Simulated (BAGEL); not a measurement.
# CH3F (fluoromethane), step by step

Wanted: the energy (HF/def2-TZVP), then the energy (NEVPT2(2,2)/def2-TZVP), then the energy (CASPT2(2,2)/def2-TZVP) of CH3F (fluoromethane). 

The results are computed with BAGEL 1.2.2.

2 further runs of the same task are left out: 2 set aside as unsound or not needed.

**Experimental background.**

The species is fluoromethane, a symmetric top of C₃ᵥ symmetry, and most of the values are compiled ones from reference works. The compiled geometry has a C–F bond of 1.383 Å, a C–H bond of 1.100 Å and an H–C–H angle of 110.6° [6]; a rounded C–F length of 139 pm is also tabulated [10]. Hard X-ray diffraction on the fluid near and above its critical point gave a C–F distance of 1.416 ± 0.008 Å, independent of density [9]. This distance, called an equilibrium one in the source, comes from a Debye-equation fit with a separate displacement parameter [9]. It exceeds the compiled 1.383 Å by 0.033 Å, about four times its stated uncertainty, and is unusually long for this molecule, so it is a poor reference for the free-molecule geometry. The rotational constant B, perpendicular to the symmetry axis, is 25536.12 MHz [8]. An older microwave value of 0.851204 cm⁻¹ [7] is about 0.07% lower on conversion; the former is preferred because it matches the well-established ground-state constant.

The C–F stretch ν₃ of the isolated monomer lies at 1048.6 cm⁻¹ in the infrared [13]. An older compiled value puts the CH₃ deformation ν₂ at 1468 cm⁻¹ [14], but this figure is closer to the degenerate deformation ν₅, which lies slightly above ν₂, so the assignment is doubtful. The electric dipole moment is given as 6.19 × 10⁻³⁰ C m [1], 1.85 D [2] and 1.858 D [3], which agree to within 0.01 D. The mean static polarisability, from the dielectric constant, is 3.30 × 10⁻⁴⁰ C² m² J⁻¹ [1].

Photoelectron spectroscopy gives an adiabatic ionisation energy of 12.54 eV and a vertical one of 13.05 eV for the 2e orbital [4]; another compilation has 12.47 eV for the first ionisation energy [5]. The vertical value is the one to set beside a calculation at the fixed geometry of the neutral molecule. Core-level binding energies from X-ray photoelectron spectroscopy are 293.6 ± 0.2 eV for C 1s and 692.4 ± 0.2 eV for F 1s [11]. The proton affinity is 598.9 kJ/mol [12], and the C–F bond strength, for dissociation into CH₃ and F, is 460 kJ/mol [10]. Relative to a static calculation, anharmonicity lowers the C–F stretch by roughly 20–30 cm⁻¹, zero-point energy lowers the bond strength by roughly 25 kJ/mol, and the dielectric polarisability includes a positive vibrational part beyond the electronic one.

The compiled ¹H NMR shifts of the methyl protons are 4.26 ppm [18], 4.3 ppm [17] and 4.5 ppm [16], and the geminal ²J(H–H) coupling is −9.6 Hz [15]; these are suited only to coarse comparison.

Sources

[1] a printed reference work, on molecular polarisabilities and hyperpolarisabilities of small molecules
[2] a printed reference work, on gas-phase electric dipole moments of small molecules
[3] a printed reference work, on permittivity and dipole moments of gases
[4] a printed reference work, on ionization energies of small gas-phase molecules
[5] a printed reference work, on gas-phase proton affinities and ionisation energies
[6] a printed reference work, on calculated and experimental geometries of small molecules
[7] a printed reference work, on microwave rotational spectroscopy of symmetric top molecules
[8] a printed reference work, on rotational energy levels of symmetric rotor molecules
[9] "The structure of fluid trifluoromethane and methylfluoride" (2000, arXiv:cond-mat/0006157)
[10] a printed reference work, on naming, properties and preparation of alkyl halides
[11] a printed reference work, on core-level binding energies of small gas molecules
[12] a printed reference work, on gas-phase proton affinities of small molecules
[13] a printed reference work, on infrared predissociation spectroscopy of size-selected molecular clusters
[14] a printed reference work, on photoelectron spectra of fluoromethanes and halogenated ethane
[15] a printed reference work, on geminal proton coupling constants in NMR spectroscopy
[16] a printed reference work, on proton NMR chemical shifts of organic groups
[17] a printed reference work, on proton NMR shifts, units and azeotrope tables
[18] a printed reference work, on proton NMR chemical shifts and substituent effects

The runs below aren't set against these values.

## (1) Starting point

The species is CH3F (5 atoms), meant as a singlet with charge 0. As SMILES, `CF`. The C1–H4 distance was set to 2.513 Å, away from the relaxed value. At this shape a bond of the SMILES string is far longer than usual.

Bond lengths: C1–F2 1.376 Å, C1–H3 1.092 Å, C1–H5 1.092 Å. Angles: F2–C1–H3 109.1°, F2–C1–H5 109.1°, H3–C1–H5 109.9°.

## (2) The energy at HF/def2-TZVP (density fitting with svp-jkfit) (run 1)

The input, input.json:

```json
{ "bagel": [

{
  "title": "molecule",
  "basis": "def2-tzvp.json",
  "df_basis": "svp-jkfit",
  "angstrom": true,
  "geometry": [
    { "atom": "C", "xyz": [       0.019629,      -0.959117,       1.021527 ] },
    { "atom": "F", "xyz": [       1.164429,      -1.702517,       0.845127 ] },
    { "atom": "H", "xyz": [      -0.848371,      -1.618917,       0.955727 ] },
    { "atom": "H", "xyz": [      -0.104800,       0.796000,      -0.772000 ] },
    { "atom": "H", "xyz": [       0.050529,      -0.483517,       2.004427 ] }
  ]
},

{
  "title": "hf"
},

{
  "title": "print",
  "file": "orbitals.molden",
  "orbitals": true
}

]}
```

The basis set def2-TZVP is read from a file made from the Basis Set Exchange's data (not shown).

Command:

```console
$ BAGEL_NUM_THREADS=1 BAGEL input.json > input.out
```

The program printed:

```text
* using 1 threads per process

  ===============================================================
  ===============================================================

  *** Geometry ***

  { "atom" : "C", "xyz" : [      0.037093,     -1.812468,      1.930406 ] },
  { "atom" : "F", "xyz" : [      2.200452,     -3.217291,      1.597059 ] },
  { "atom" : "H", "xyz" : [     -1.603189,     -3.059310,      1.806062 ] },
  { "atom" : "H", "xyz" : [     -0.198043,      1.504222,     -1.458869 ] },
  { "atom" : "H", "xyz" : [      0.095486,     -0.913715,      3.787818 ] },

  Number of auxiliary basis functions:      206

  Since a DF basis is specified, we compute 2- and 3-index integrals:
    o Being stored without compression. Storage requirement is 0.011 GB

  Number of basis functions:       80
  Number of electrons      :       18

    * METHOD: MOLECULE                             0.08

  *** RHF ***

  === Nuclear Repulsion ===
    34.6738109842

      * DIIS with orbital gradients will be used.

  === RHF iteration (def2-tzvp.json) ===
      0       -138.69558252          0.02412405           0.01
      1       -138.78566055          0.01917565           0.01
      2       -138.87438682          0.00233704           0.01
[... 10 lines of this table left out ...]
     13       -138.87758362          0.00000001           0.01
    * SCF iteration converged.

    * Permanent dipole moment:
           (    0.539844,     0.306628,    -0.794700) a.u.

    * METHOD: HF                                   0.27

    * METHOD: PRINT                                0.02

  ===============================================================
```

Run time: 0.54 s. Hardware: 1 thread of Arm Neoverse N1, shared host; peak memory 0.14 GiB.

## (3) The energy at NEVPT2(2,2)/def2-TZVP (density fitting with svp-jkfit) (run 2)

The input, job.json:

```json
{ "bagel": [

{
  "title": "molecule",
  "basis": "def2-tzvp.json",
  "df_basis": "svp-jkfit",
  "angstrom": "true",
  "geometry": [
    { "atom": "C", "xyz": [    0.019629,   -0.959117,    1.021527 ] },
    { "atom": "F", "xyz": [    1.164429,   -1.702517,    0.845127 ] },
    { "atom": "H", "xyz": [   -0.848371,   -1.618917,    0.955727 ] },
    { "atom": "H", "xyz": [   -0.104800,    0.796000,   -0.772000 ] },
    { "atom": "H", "xyz": [    0.050529,   -0.483517,    2.004427 ] }
  ]
},
{ "title": "hf", "charge": 0 },
{
  "title": "nevpt2",
  "nstate": 1,
  "nact": 2,
  "nclosed": 8,
  "charge": 0,
  "active": [9, 10],
  "maxiter": 200,
  "natocc": "true",
  "ncore": 2
},
{ "title": "print", "file": "orbitals.molden", "orbitals": "true" }

]}
```

The basis set def2-TZVP is read from a file made from the Basis Set Exchange's data (not shown).

Command:

```console
$ BAGEL_NUM_THREADS=1 BAGEL job.json > job.out
```

The program printed:

```text
* using 1 threads per process

  ===============================================================
  ===============================================================

  *** Geometry ***

[... 29 lines left out ...]
    * SCF iteration converged.
[... 1 line left out ...]
    * Permanent dipole moment:
[... 28 lines left out ...]
    * Second-order optimization converged. *
[... 9 lines left out ...]
     * ci vector, state   0, <S^2> = 0.0000
       2.     0.8705184338
       .2    -0.4921358109

  === DF-NEVPT2 calculation ===

    * 3-index integral transformation done
    * assembly done

      NEVPT2 correlation energy:   -0.3956204429      0.15

          (+0)     -0.3399733576
          (+0)'    -0.0079786363
          (+1)     -0.0143318947
          (+1)'    -0.0000000000
          (+2)     -0.0001846867
          (-1)     -0.0320608621
          (-1)'     0.0000000000
          (-2)     -0.0010910055

      NEVPT2 total energy:       -139.3663723058

    * METHOD: NEVPT2                               1.16

    * METHOD: PRINT                                0.02

  ===============================================================
```

It took 1.7 s on 1 thread of Arm Neoverse N1, shared host; peak memory 0.14 GiB.

## (4) The energy at CASPT2(2,2)/def2-TZVP (density fitting with svp-jkfit) (run 3)

The input, caspt2.json:

```json
{ "bagel": [

{
  "title": "molecule",
  "basis": "def2-tzvp.json",
  "df_basis": "svp-jkfit",
  "angstrom": "true",
  "geometry": [
    { "atom": "C", "xyz": [    0.019629,   -0.959117,    1.021527 ] },
    { "atom": "F", "xyz": [    1.164429,   -1.702517,    0.845127 ] },
    { "atom": "H", "xyz": [   -0.848371,   -1.618917,    0.955727 ] },
    { "atom": "H", "xyz": [   -0.104800,    0.796000,   -0.772000 ] },
    { "atom": "H", "xyz": [    0.050529,   -0.483517,    2.004427 ] }
  ]
},
{
  "title": "hf"
},
{
  "title": "casscf",
  "nstate": 1,
  "nact": 2,
  "nclosed": 8,
  "active": [9, 10],
  "maxiter": 200,
  "natocc": "true"
},
{
  "title": "print",
  "file": "orbitals.molden",
  "orbitals": "true"
},
{
  "title": "smith",
  "method": "caspt2",
  "ms": "true",
  "xms": "true",
  "sssr": "true",
  "shift": 0.2,
  "shift_imag": "true",
  "ncore": 2
}

]}
```

The basis set def2-TZVP is read from a file made from the Basis Set Exchange's data (not shown).

Command:

```console
$ BAGEL_NUM_THREADS=1 BAGEL caspt2.json > caspt2.out
```

The program printed:

```text
* using 1 threads per process

  ===============================================================
  ===============================================================

  *** Geometry ***

[... 31 lines left out ...]
    * Permanent dipole moment:
[... 37 lines left out ...]
     * ci vector, state   0, <S^2> = 0.0000
[... 21 lines left out ...]
       #      aibj      arbs      arbi      airj      risj      airs      arst      rist         Etot      error   time
[... 8 lines left out ...]
      ------------------------------------------------------------------------------------------------------------------

    * CASPT2 energy : state  0     -139.3718387584
        w/o shift correction       -139.3705776585
        reference weight              0.9134683231

    * METHOD: SMITH                                0.43

  ===============================================================
```

Wall time 1.9 s (1 thread of Arm Neoverse N1, shared host); peak memory 0.14 GiB.

## (5) Summary of results

```
                                  quantity          value
         run 1, HF/def2-TZVP: total energy  -138.87758 Eh
        run 1, HF/def2-TZVP: dipole moment         2.56 D
          run 1, HF/def2-TZVP: HOMO energy       -9.23 eV
          run 1, HF/def2-TZVP: LUMO energy       -0.39 eV
        run 1, HF/def2-TZVP: HOMO–LUMO gap        8.83 eV
run 2, NEVPT2(2,2)/def2-TZVP: total energy  -139.36637 Eh
run 3, CASPT2(2,2)/def2-TZVP: total energy  -139.37184 Eh
```

In words: One bond (run 1, HF/def2-TZVP) is far stretched, which a spin-restricted single reference describes badly; a broken-symmetry solution may lie lower.
